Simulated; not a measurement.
# BeTe: how the settings move a relaxation

Aim: see which settings change the result for BeTe, by how much, and at what cost.

The COD entry's cell or inner coordinates are ideal or old and differ from later refinements, so a difference from it is no clean test against experiment.

Program: an electronic-structure code. Level of theory: reference: DFT, r2SCAN, PAW with the program's default frozen-core files, scalar-relativistic; relaxation of cell and atoms. These are calculated values, not measurements.

**What is known from experiment.**

The cubic cell edge of zincblende BeTe is given as 5.627 Å, an experimental value quoted from earlier work [1], and as 5.626 Å in reference works [2, 3], one of which places it at room temperature [3]. Either serves to check a calculated lattice constant, though not at the level of the last digit. A compiled Be–Te bond length of 2.41 Å [4] is an old value, about 0.03 Å shorter than the cell edge implies, and the cell edge is the better reference.

Two experimental values of the absolute gap, 2.7 and 2.8 eV, are quoted from earlier work [1]. The gap is identified as indirect, with the conduction band minimum at X, on the strength of a band-structure calculation [1]. A calculation without spin-orbit coupling places the valence band maximum too low, and so overestimates this gap by roughly 0.3 eV relative to one that includes it.

Angle-resolved photoemission on a 100 nm film grown by molecular beam epitaxy on GaAs(100), with a Te-rich (2×1) surface, gives two energies relative to the valence band maximum. A peak near −1 eV is assigned, with the help of calculated spectra, to the split-off band close to Γ [1]; it approximates the spin-orbit splitting there. A non-dispersive peak at −5.5 eV is attributed to a high density of states near X in the lower valence bands [1], and is better compared with a density of states than with a single band energy.

Sources

[1] "The band structure of BeTe - a combined experimental and theoretical study" (1997, arXiv:cond-mat/9712266)
[2] a printed reference work, on cubic zinc sulfide structure type and related compounds
[3] a printed reference work, on general properties of tetrahedral semiconductors
[4] a printed reference work, on covalent radii and interatomic distances in crystals

The runs below aren't set against these values.

## 1. The system as given

It takes space group F-43m (No. 216, cubic). The conventional cell has a = 5.540 Å, b = 5.540 Å, c = 5.540 Å, α = 90.00°, β = 90.00°, γ = 90.00°. Around Be (site symmetry -43m) lie 4 Te at 2.40 Å. Te (site symmetry -43m) has 4 Be at 2.40 Å as nearest neighbours.

As a file:

```
CELL_PARAMETERS angstrom
0.00000 2.77000 2.77000
2.77000 0.00000 2.77000
2.77000 2.77000 0.00000
ATOMIC_POSITIONS crystal
Be 0.00000 0.00000 0.00000
Te 0.75000 0.75000 0.75000
```

## 2. Reference

File input.yaml:

```yaml
crystal:
  lattice:
    - [0.0, 2.77, 2.77]
    - [2.77, 0.0, 2.77]
    - [2.77, 2.77, 0.0]
  atoms:
    - { symbol: Be, position: [0.0, 0.0, 0.0] }
    - { symbol: Te, position: [0.75, 0.75, 0.75] }
kpoints:
  mp_grid: { grid: [14, 14, 14] }
scf:
  occupations: { method: fermi_dirac, width: 0.1 }
hamiltonian:
  xc: r2scan
  pseudopotentials: { kind: paw }
relax:
  f_tol: 0.002
  max_steps: 80
  cell: {}
output:
  forces: true
  stress: true
```

Started as:

```bash
dft run input.yaml --threads 1 --pin off --max-ram 2560MiB --backend cpu --events-out ev --progress --plain --runs-dir out
```

The main lines of its log:

```text
[...]
Basis set: ecut = 500 eV, 1067 PW (Γ), exchange–correlation on 120×120×120 points (64 copies of the dense FFT grid, shifted against one another)
[...]
k-points: 104 of 2744 (time reversal used)
[...]
SCF iter   1: F=—  HF=-7089.019588 eV  |F-HF|=—  |Δ(HF+E_count)|=         —  Δρ=3.64e-3  dr2=8.59e-3  dr2_τ=1.97e-2  ethr=1.77e-3  ⟨swp⟩=5.5  Hψ=8377  notcnv=0
preconditioner: auto → none  [insulator: Δε(μ)=2.160 eV  Ē_g=11.274 eV  σ=0.100 eV  W_gap=1.00  n_scr=14 (ndim 8)  ℏωp=16.1 eV  f_vac=0.008  D(μ)=0.00/eV (n_scr^D=0)  ε∞_Penn≈3.0]
SCF iter   2: F=—  HF=-7089.054974 eV  |F-HF|=—  |Δ(HF+E_count)|=   3.54e-2  Δρ=1.74e-3  dr2=9.61e-4  dr2_τ=2.91e-5  ethr=4.77e-5  ⟨swp⟩=2.0  Hψ=3016  notcnv=0
[...]
relax step   1: F+E_penalty+E_count = -7089.05559674 eV  Δ(F+E_penalty+E_count) = +0.000e0 eV  max|allowed force component| = 1.353e-16 eV/Å  Δτ_max = 0.0000 Å  P = +4.208 GPa  Ω = 42.508 Å³  (6 SCF iters, dr2 threshold 1.00e-7 eV, accepted)
[...]
Basis set: ecut = 500 eV, 1211 PW (Γ), exchange–correlation on 120×120×120 points (64 copies of the dense FFT grid, shifted against one another)
[...]
relax step   2: F+E_penalty+E_count = -7089.08567538 eV  Δ(F+E_penalty+E_count) = -3.008e-2 eV  max|allowed force component| = 4.163e-17 eV/Å  Δτ_max = 0.0000 Å  P = -1.232 GPa  Ω = 46.246 Å³  energy of the carried Pulay correction = -3.342e-4 eV  (5 SCF iters
[...]
Basis set: ecut = 500 eV, 1139 PW (Γ), exchange–correlation on 120×120×120 points (64 copies of the dense FFT grid, shifted against one another)
[...]
relax step   3: F+E_penalty+E_count = -7089.08959538 eV  Δ(F+E_penalty+E_count) = -3.920e-3 eV  max|allowed force component| = 5.320e-17 eV/Å  Δτ_max = 0.0000 Å  P = -0.113 GPa  Ω = 45.343 Å³  energy of the carried Pulay correction = -2.561e-4 eV  (5 SCF iters
[...]
relax step   4: F+E_penalty+E_count = -7089.08963414 eV  Δ(F+E_penalty+E_count) = -3.876e-5 eV  max|allowed force component| = 4.973e-17 eV/Å  Δτ_max = 0.0000 Å  P = +0.004 GPa  Ω = 45.254 Å³  energy of the carried Pulay correction = -2.482e-4 eV  (4 SCF iters
[...]
SCF iter   4: F=—  HF=-7089.089922 eV  |F-HF|=—  |Δ(HF+E_count)|=   2.95e-8  Δρ=5.68e-7  dr2=3.96e-11  dr2_τ=1.03e-11  ethr=4.23e-12  ⟨swp⟩=2.8  Hψ=2309  notcnv=0
SCF iter   5: F=-7089.089922 eV  HF=-7089.089922 eV  |F-HF|=2.09e-11  |Δ(HF+E_count)|=  2.08e-10  Δρ=1.07e-7  dr2=3.75e-12  dr2_τ=6.98e-13  ethr=1.00e-12  ⟨swp⟩=6.2  Hψ=5608  notcnv=0
[...]
relax step   5: F+E_penalty+E_count = -7089.08992214 eV  Δ(F+E_penalty+E_count) = -2.880e-4 eV  max|allowed force component| = 2.776e-17 eV/Å  Δτ_max = 0.0000 Å  P = +0.008 GPa  Ω = 45.254 Å³  stress off target by 8.16e-3 GPa  SCF on the basis re-selected at t
[...]
SCF converged after 5 iterations
Free energy (F): -7089.089922 eV
[...]
E sigma→0 (E₀):  -7089.089922 eV
[...]
Fermi energy:    8.274380 eV
[...]
  P = ⅓ Tr σ = 0.0082 GPa (0.082 kbar)
--- Relaxed structure (4 steps of the walk, 4 accepted, 1 SCFs on fresh bases) ---
[...]
```

It took 78 s on 1 thread of Arm Neoverse N1, shared host; peak memory 0.51 GiB.

## 3. A further run, with the input changed

input.yaml: that of step 2 with these lines changed.

```diff
@@ -9,5 +9,6 @@
 kpoints:
-  mp_grid: { grid: [14, 14, 14] }
+  mp_grid: { grid: [8, 8, 8] }
 scf:
-  occupations: { method: fermi_dirac, width: 0.1 }
+  occupations: { method: fixed }
+  mixing: { algorithm: broyden, beta: 0.5 }
 hamiltonian:
@@ -22 +23,5 @@
   stress: true
+  write_density: true
+  write_potential: true
+  elf: true
+  volumetric_format: npy
```

Started as:

```bash
dft run input.yaml --threads 1 --pin off --max-ram 2560MiB --backend cpu --events-out ev --progress --plain --runs-dir out
```

The log of the run:

```text
Engine: dft
Pseudopotentials: kind: paw
Pseudopotential: Be, paw, valence charge 2, recommended cutoff 500 eV (meta_gga), Be.paw
Pseudopotential: Te, paw, valence charge 16, recommended cutoff 500 eV (meta_gga), Te.paw
Functional definition: r2SCAN
  parameter k0 = 0.174
  parameter k1 = 0.065
  parameter a1 = 4.9479
  exchange = r2scan_x(k0 = k0, k1 = k1, a1 = a1)
  correlation = r2scan_c
Crystal: 2 atoms, lattice volume = 42.508 Å³
Basis set: ecut = 500 eV, 1067 PW (Γ), exchange–correlation on 120×120×120 points (64 copies of the dense FFT grid, shifted against one another)
Bands: 13, of which v1, the nominal top of the filled ones, is band 9 counted from 1 (8 counted from 0)
Symmetry: 24 space group operations
Space group: F-43m (ITA 216), of the structure as read, at distance tolerance 3.5e-5 Å
k-points: 29 of 512 (time reversal used)
Non-local potential: Be, projectors of the file, l = 0: 2, l = 1: 2, l = 2: 1
Non-local potential: Te, projectors of the file, l = 0: 2, l = 1: 2, l = 2: 2, l = 3: 2
PAW form: soft (Blöchl's): semilocal exchange-correlation on the pseudo side does not see the compensation charge
PAW frozen core: Be, regenerated for the run's functional (the file was generated under x = pbe(κ = 0.804, μ = 0.2195149727645171), c = pbe(β = 0.06672455060314922))
PAW frozen core: Te, regenerated for the run's functional (the file was generated under x = pbe(κ = 0.804, μ = 0.2195149727645171), c = pbe(β = 0.06672455060314922))
PAW one-centre angular grid: Be, 302 points (default); XC on 255 of its mesh's 2635 points in the sphere
PAW one-centre angular grid: Te, 590 points (default); XC on 160 Gauss nodes
Initial density: superposition of atomic densities (neutral atoms: chi_scale 0, normalization atom), corrected by the library's trained network
Initial wavefunctions: pseudopotential atomic-orbital guess
Functional: x = r2scan, c = r2scan; τ floored in thin density (d = 2e-4 eV/Å³)
SCF iter   1: F=—  HF=-7089.018961 eV  |F-HF|=—  |Δ(HF+E_count)|=         —  Δρ=3.66e-3  dr2=8.74e-3  dr2_τ=1.97e-2  ethr=1.77e-3  ⟨swp⟩=4.7  Hψ=2017  notcnv=0  defer=45
preconditioner: auto → none  [insulator: Δε(μ)=2.160 eV  Ē_g=11.278 eV  n_scr=14 (ndim 8)  ℏωp=16.1 eV  f_vac=0.008  ε∞_Penn≈3.0]
SCF iter   2: F=—  HF=-7089.054343 eV  |F-HF|=—  |Δ(HF+E_count)|=   3.54e-2  Δρ=1.75e-3  dr2=9.50e-4  dr2_τ=2.98e-5  ethr=4.86e-5  ⟨swp⟩=3.0  Hψ=843  notcnv=0  defer=53  κ⁻¹=1.0e0(r=1)
SCF iter   3: F=—  HF=-7089.054832 eV  |F-HF|=—  |Δ(HF+E_count)|=   4.89e-4  Δρ=8.14e-4  dr2=1.68e-4  dr2_τ=4.85e-6  ethr=5.28e-6  ⟨swp⟩=3.0  Hψ=702  notcnv=0  defer=52  κ⁻¹=1.3e-2(r=2)
SCF iter   4: F=—  HF=-7089.054964 eV  |F-HF|=—  |Δ(HF+E_count)|=   1.32e-4  Δρ=1.93e-4  dr2=7.83e-6  dr2_τ=1.65e-7  ethr=9.33e-7  ⟨swp⟩=2.5  Hψ=627  notcnv=0  defer=52  κ⁻¹=7.2e-4(r=3)
SCF iter   5: F=—  HF=-7089.054969 eV  |F-HF|=—  |Δ(HF+E_count)|=   5.83e-6  Δρ=6.23e-5  dr2=6.37e-7  dr2_τ=1.78e-8  ethr=4.35e-8  ⟨swp⟩=2.1  Hψ=461  notcnv=0  defer=35  κ⁻¹=1.5e-4(r=4)
SCF iter   6: F=-7089.054971 eV  HF=-7089.054971 eV  |F-HF|=3.20e-8  |Δ(HF+E_count)|=   1.05e-6  Δρ=1.08e-5  dr2=2.35e-8  dr2_τ=4.84e-10  ethr=5.56e-10  ⟨swp⟩=9.2  Hψ=2115  notcnv=0
SCF 1 converged in 6 iterations: F = -7089.054971 eV  dr2 = 2.35e-8
relax step   1: F+E_penalty+E_count = -7089.05497057 eV  Δ(F+E_penalty+E_count) = +0.000e0 eV  max|allowed force component| = 1.237e-16 eV/Å  Δτ_max = 0.0000 Å  P = +4.214 GPa  Ω = 42.508 Å³  (6 SCF iters, dr2 threshold 1.00e-7 eV, accepted)
Crystal: 2 atoms, lattice volume = 46.252 Å³
Basis set: ecut = 500 eV, 1211 PW (Γ), exchange–correlation on 120×120×120 points (64 copies of the dense FFT grid, shifted against one another)
Initial density: handed on by an earlier stage of this run
Initial wavefunctions: those handed on with the density
iter 1 solved again at ethr=1.33e-4 eV; its pass at ethr=3.10e-3 eV (dr2=2.40e-2 eV) is discarded
SCF iter   1: F=—  HF=-7089.049057 eV  |F-HF|=—  |Δ(HF+E_count)|=         —  Δρ=5.12e-3  dr2=2.48e-2  dr2_τ=1.45e-2  ethr=1.33e-4  ⟨swp⟩=1.0  Hψ=2365  notcnv=0  defer=41
preconditioner: auto → none  [insulator: Δε(μ)=2.470 eV  Ē_g=10.792 eV  n_scr=14 (ndim 8)  ℏωp=15.4 eV  f_vac=0.023  ε∞_Penn≈3.0]
SCF iter   2: F=—  HF=-7089.085240 eV  |F-HF|=—  |Δ(HF+E_count)|=   3.62e-2  Δρ=1.67e-3  dr2=2.47e-3  dr2_τ=1.79e-5  ethr=1.33e-4  ⟨swp⟩=2.3  Hψ=554  notcnv=0  defer=50  κ⁻¹=1.0e0(r=1)
SCF iter   3: F=—  HF=-7089.085064 eV  |F-HF|=—  |Δ(HF+E_count)|=   1.76e-4  Δρ=5.44e-4  dr2=2.26e-4  dr2_τ=2.24e-6  ethr=1.37e-5  ⟨swp⟩=2.7  Hψ=531  notcnv=0  defer=53  κ⁻¹=3.1e-2(r=2)
SCF iter   4: F=—  HF=-7089.085117 eV  |F-HF|=—  |Δ(HF+E_count)|=   5.29e-5  Δρ=1.48e-4  dr2=8.77e-6  dr2_τ=2.13e-7  ethr=1.25e-6  ⟨swp⟩=2.7  Hψ=533  notcnv=0  defer=52  κ⁻¹=4.5e-4(r=3)
SCF iter   5: F=—  HF=-7089.085121 eV  |F-HF|=—  |Δ(HF+E_count)|=   4.31e-6  Δρ=2.44e-5  dr2=1.39e-7  dr2_τ=5.13e-9  ethr=1.11e-9  ⟨swp⟩=7.8  Hψ=2432  notcnv=0  κ⁻¹=2.3e-5(r=4)
SCF iter   6: F=-7089.085121 eV  HF=-7089.085121 eV  |F-HF|=1.20e-8  |Δ(HF+E_count)|=   1.51e-7  Δρ=8.23e-6  dr2=1.29e-8  dr2_τ=3.86e-10  ethr=7.71e-10  ⟨swp⟩=6.3  Hψ=2145  notcnv=0
SCF 2 converged in 6 iterations: F = -7089.085121 eV  dr2 = 1.29e-8
relax step   2: F+E_penalty+E_count = -7089.08512103 eV  Δ(F+E_penalty+E_count) = -3.015e-2 eV  max|allowed force component| = 4.828e-17 eV/Å  Δτ_max = 0.0000 Å  P = -1.234 GPa  Ω = 46.252 Å³  energy of the carried Pulay correction = -3.360e-4 eV  (6 SCF iters, dr2 threshold 2.00e-7 eV, accepted)
Crystal: 2 atoms, lattice volume = 45.347 Å³
Basis set: ecut = 500 eV, 1139 PW (Γ), exchange–correlation on 120×120×120 points (64 copies of the dense FFT grid, shifted against one another)
iter 1 solved again at ethr=6.92e-6 eV; its pass at ethr=3.10e-3 eV (dr2=1.25e-3 eV) is discarded
SCF iter   1: F=—  HF=-7089.087632 eV  |F-HF|=—  |Δ(HF+E_count)|=         —  Δρ=1.17e-3  dr2=1.26e-3  dr2_τ=7.46e-4  ethr=6.92e-6  ⟨swp⟩=2.0  Hψ=2315  notcnv=0  defer=52
preconditioner: auto → none  [insulator: Δε(μ)=2.364 eV  Ē_g=10.907 eV  n_scr=14 (ndim 8)  ℏωp=15.6 eV  f_vac=0.011  ε∞_Penn≈3.0]
SCF iter   2: F=—  HF=-7089.089053 eV  |F-HF|=—  |Δ(HF+E_count)|=   1.42e-3  Δρ=3.56e-4  dr2=1.07e-4  dr2_τ=1.04e-6  ethr=6.92e-6  ⟨swp⟩=2.2  Hψ=557  notcnv=0  defer=52  κ⁻¹=1.0e0(r=1)
SCF iter   3: F=—  HF=-7089.089052 eV  |F-HF|=—  |Δ(HF+E_count)|=   9.16e-7  Δρ=1.28e-4  dr2=1.18e-5  dr2_τ=1.31e-7  ethr=5.95e-7  ⟨swp⟩=2.0  Hψ=489  notcnv=0  defer=51  κ⁻¹=2.5e-2(r=2)
SCF iter   4: F=—  HF=-7089.089055 eV  |F-HF|=—  |Δ(HF+E_count)|=   3.02e-6  Δρ=3.22e-5  dr2=4.13e-7  dr2_τ=9.92e-9  ethr=6.54e-8  ⟨swp⟩=2.3  Hψ=468  notcnv=0  defer=52  κ⁻¹=4.3e-4(r=3)
SCF iter   5: F=-7089.089055 eV  HF=-7089.089055 eV  |F-HF|=1.67e-8  |Δ(HF+E_count)|=   2.81e-7  Δρ=6.90e-6  dr2=1.15e-8  dr2_τ=4.93e-10  ethr=1.11e-9  ⟨swp⟩=8.8  Hψ=2071  notcnv=0
SCF 3 converged in 5 iterations: F = -7089.089055 eV  dr2 = 1.15e-8
relax step   3: F+E_penalty+E_count = -7089.08905532 eV  Δ(F+E_penalty+E_count) = -3.934e-3 eV  max|allowed force component| = 5.320e-17 eV/Å  Δτ_max = 0.0000 Å  P = -0.114 GPa  Ω = 45.347 Å³  energy of the carried Pulay correction = -2.575e-4 eV  (5 SCF iters, dr2 threshold 2.00e-7 eV, accepted)
Crystal: 2 atoms, lattice volume = 45.257 Å³
iter 1 solved again at ethr=7.43e-8 eV; its pass at ethr=3.10e-3 eV (dr2=1.34e-5 eV) is discarded
SCF iter   1: F=—  HF=-7089.089078 eV  |F-HF|=—  |Δ(HF+E_count)|=         —  Δρ=1.20e-4  dr2=1.30e-5  dr2_τ=7.65e-6  ethr=7.43e-8  ⟨swp⟩=2.0  Hψ=2195  notcnv=0  defer=4
preconditioner: auto → none  [insulator: Δε(μ)=2.373 eV  Ē_g=10.918 eV  n_scr=14 (ndim 8)  ℏωp=15.6 eV  f_vac=0.011  ε∞_Penn≈3.0]
SCF iter   2: F=—  HF=-7089.089094 eV  |F-HF|=—  |Δ(HF+E_count)|=   1.61e-5  Δρ=3.82e-5  dr2=1.18e-6  dr2_τ=1.05e-8  ethr=7.22e-8  ⟨swp⟩=2.0  Hψ=486  notcnv=0  defer=17  κ⁻¹=1.0e0(r=1)
SCF iter   3: F=—  HF=-7089.089094 eV  |F-HF|=—  |Δ(HF+E_count)|=   4.15e-8  Δρ=1.41e-5  dr2=1.32e-7  dr2_τ=1.64e-9  ethr=6.58e-9  ⟨swp⟩=2.0  Hψ=489  notcnv=0  defer=22  κ⁻¹=2.7e-2(r=2)
SCF iter   4: F=-7089.089094 eV  HF=-7089.089094 eV  |F-HF|=3.91e-9  |Δ(HF+E_count)|=   4.89e-8  Δρ=3.74e-6  dr2=5.21e-9  dr2_τ=1.37e-10  ethr=1.80e-10  ⟨swp⟩=8.4  Hψ=2037  notcnv=0
SCF 4 converged in 4 iterations: F = -7089.089094 eV  dr2 = 5.21e-9
relax step   4: F+E_penalty+E_count = -7089.08909447 eV  Δ(F+E_penalty+E_count) = -3.914e-5 eV  max|allowed force component| = 3.585e-17 eV/Å  Δτ_max = 0.0000 Å  P = +0.004 GPa  Ω = 45.257 Å³  energy of the carried Pulay correction = -2.496e-4 eV  (4 SCF iters, dr2 threshold 3.25e-8 eV, accepted)
Initial wavefunctions: pseudopotential atomic-orbital guess (no wavefunctions were taken with the density)
iter 1 solved again at ethr=1.69e-6 eV; its pass at ethr=3.10e-3 eV (dr2=3.04e-4 eV) is discarded
SCF iter   1: F=—  HF=-7089.089389 eV  |F-HF|=—  |Δ(HF+E_count)|=         —  Δρ=4.99e-5  dr2=8.61e-8  dr2_τ=6.02e-7  ethr=1.69e-6  ⟨swp⟩=2.2  Hψ=2936  notcnv=0  defer=51
eigensolver tolerance schedule: the retry pair's looser diagonalisation over-reported the residual by 3533.50 of it (diagonalisation noise at an unbounded share of the residual, at the tolerance the schedule requests for it); recorded, not acted on — ethr = c·dr2/N_el stays at c = 1.0e-1
preconditioner: auto → none  [insulator: Δε(μ)=2.375 eV  Ē_g=10.918 eV  n_scr=14 (ndim 8)  ℏωp=15.6 eV  f_vac=0.011  ε∞_Penn≈3.0]
SCF iter   2: F=—  HF=-7089.089392 eV  |F-HF|=—  |Δ(HF+E_count)|=   3.69e-6  Δρ=2.46e-5  dr2=2.19e-8  dr2_τ=3.73e-8  ethr=4.78e-10  ⟨swp⟩=3.0  Hψ=707  notcnv=0  defer=40  κ⁻¹=1.0e0(r=1)
SCF iter   3: F=—  HF=-7089.089393 eV  |F-HF|=—  |Δ(HF+E_count)|=   1.09e-6  Δρ=8.70e-6  dr2=2.83e-9  dr2_τ=4.60e-9  ethr=1.22e-10  ⟨swp⟩=2.0  Hψ=493  notcnv=0  defer=41  κ⁻¹=3.0e-2(r=2)
SCF iter   4: F=—  HF=-7089.089394 eV  |F-HF|=—  |Δ(HF+E_count)|=   2.12e-7  Δρ=5.96e-7  dr2=7.48e-11  dr2_τ=5.45e-12  ethr=1.57e-11  ⟨swp⟩=2.8  Hψ=635  notcnv=0  defer=41  κ⁻¹=3.3e-4(r=3)
SCF iter   5: F=-7089.089394 eV  HF=-7089.089394 eV  |F-HF|=4.46e-11  |Δ(HF+E_count)|=  6.68e-10  Δρ=1.45e-7  dr2=2.47e-12  dr2_τ=4.80e-13  ethr=1.00e-12  ⟨swp⟩=9.4  Hψ=2155  notcnv=0
SCF 5 converged in 5 iterations: F = -7089.089394 eV  dr2 = 2.47e-12
relax step   5: F+E_penalty+E_count = -7089.08939365 eV  Δ(F+E_penalty+E_count) = -2.992e-4 eV  max|allowed force component| = 6.245e-17 eV/Å  Δτ_max = 0.0000 Å  P = +0.008 GPa  Ω = 45.257 Å³  stress off target by 8.21e-3 GPa  SCF on the basis re-selected at this cell (its energy is not comparable with the rows above)  (5 SCF iters)
basis re-selected at this cell: Δ(F+E_penalty+E_count) = -2.992e-4 eV, ΔP = +0.005 GPa vs the last step (what re-selecting the basis moved, of the pressure what is left beyond the Pulay correction that the steps carried, after the strain that the cell walked since its last selection, with what the two solves' SCF thresholds leave and, on support functions, any second-order correction that the steps lacked; it is no measure of the basis error at this ecutwfc). This SCF's stress stands 8.21e-3 GPa from its target on what of the cell is left free (relax.cell.stress_tol is 5.00e-2 GPa) and its largest allowed force component is 6.25e-17 eV/Å (relax.f_tol is 2.00e-3 eV/Å): within both
SCF converged after 5 iterations
Stability not checked: this state was not tested for a lower state beside it, because the mixer in use, unlike msr1, does not test its closes by its own steps (another_mixer; see scf.mixing.algorithm and scf.lower_state_search)
Free energy (F): -7089.089394 eV
Harris-Foulkes:  -7089.089394 eV  (|F-HF|=4.46e-11)
Internal energy: -7089.089394 eV  (E = F + TS)
E sigma→0 (E₀):  -7089.089394 eV
Fermi energy:    7.068897 eV
--- Per-component energies (eV) ---
  E_band       = -282.867714
  E_kinetic    = 199.216506
  E_local      = -1380.789581  (includes V_loc(G=0)·N_el)
  E_nonlocal   = -305.557474
  E_hartree    = 861.938910
  E_xc         = -133.476054
  E_vxc        = -132.913401  (∫ρ·V_xc dr)
  E_paw        = -4748.186507  (= ΣΔE_a)
  E_vpaw       = -394.260778  (= ΣTr[D̂ρ^β])
  E_aug_tail   = -0.000034  (compensation charges beyond the density's cutoff)
  E_vtau       = 7.559208  (kinetic-family band-sum trace: ∫τ·v_τ [+ j·A + Jᵃ·Aᵃ] dr)
  E_ewald      = -1582.507989
  E_core_change = 0.272828  (= ΣΔE_core)
  E_smearing   = -0.000000  (= −TS)
  E_closure    = 0.000000  (closes the sum)
  Σ components = -7089.089394   (vs F -7089.089394, Δ=0.00e0)
--- Forces (eV/Å), atoms counted from 1 ---
  atom   1  Be    -0.00000000     0.00000000     0.00000000
  atom   2  Te     0.00000000     0.00000000     0.00000000
  max |Σ_I F_I| component: 1.43e-16 eV/Å
--- Stress (GPa, compression-positive) ---
        0.008207      -0.000000      -0.000000
       -0.000000       0.008207       0.000000
       -0.000000       0.000000       0.008207
  P = ⅓ Tr σ = 0.0082 GPa (0.082 kbar)
--- Band table (eV; the first three rows and the last of 29) ---
  k-point 0: bands = ["-29.9353", "-29.9353", "-29.9353", "-29.9171", "-29.9171", "-5.6295", "7.0689", "7.0689", "7.0689", "11.1090", "11.1090", "11.1090", "11.4602"]
  k-point 1: bands = ["-29.9350", "-29.9348", "-29.9348", "-29.9170", "-29.9170", "-5.4752", "5.7592", "6.8357", "6.8357", "11.0826", "11.4602", "11.4602", "12.6993"]
  k-point 2: bands = ["-29.9342", "-29.9336", "-29.9336", "-29.9168", "-29.9168", "-5.0494", "3.7015", "6.3926", "6.3926", "10.8409", "12.0079", "12.0079", "14.7110"]
  k-point 28: bands = ["-29.9330", "-29.9321", "-29.9282", "-29.9178", "-29.9154", "-3.6694", "2.3344", "3.3231", "3.8348", "12.7498", "13.1756", "13.2651", "13.6826"]
--- Relaxed structure (4 steps of the walk, 4 accepted, 1 SCFs on fresh bases) ---
  F+E_penalty+E_count = -7089.08939365 eV   max|allowed force component| = 6.245e-17 eV/Å   (the final SCF, on the basis selected at the relaxed cell)
  cell:  # Å, volume = 45.2572 Å³
    - [2.0381488131582357e-33, 2.828476556359152, 2.828476556359152]
    - [2.828476556359152, 3.872482745000649e-33, 2.828476556359152]
    - [2.828476556359152, 2.828476556359152, 8.050687811975031e-33]
  atoms:
    - { symbol: Be, position: [2.4682495677164938e-33, -2.0047285221359314e-33, -2.398721410879409e-33] }
    - { symbol: Te, position: [0.7500000000000001, 0.7500000000000001, 0.7500000000000001] }
```

It took 30 s on 1 thread of Arm Neoverse N1, shared host; peak memory 0.43 GiB.

## 4. Can this result be trusted?

The program finished normally. That alone doesn't make the input a sound one.

Fixed occupations are right only where a gap separates filled from empty bands at every k-point. This system has one (2.37 eV on the mesh), so they are sound here.

The occupations need no remedy; a run with other occupations serves as a check.

Changing the k-point mesh, smearing and mixing leaves the energy as it was (+0.3 meV/atom).

## 5. Side by side

| run | ending | energy change | pressure (GPa) | gap (eV) | force (eV/Å) | cycles | time |
| --- | --- | --- | --- | --- | --- | --- | --- |
| reference | converged | 0 | 0.0 | 2.37 | 0.00 | 25 | 78 s |
| 1: mp_grid.grid [8, 8, 8], occupations.method fixed, mixing.algorithm broyden, mixing.beta 0.5 | converged | +0.3 meV/atom (σ→0) | 0.0 | 2.37 | 0.00 | 26 | 30 s |

Times don't compare one to one where runs were asked for different outputs or read a saved state (see the inputs); cycles may leave out searches for a lower state.

What this shows: Changing the k-point mesh, smearing and mixing leaves the energy as it was (+0.3 meV/atom). The gap of the reference lacks spin-orbit coupling, though the cell holds Te.

The gaps are Kohn-Sham values of a semilocal functional, not quasiparticle or optical gaps. Such gaps usually fall short of the measured ones; spin-orbit coupling, left out here, narrows gaps with Te, so the two errors partly cancel.
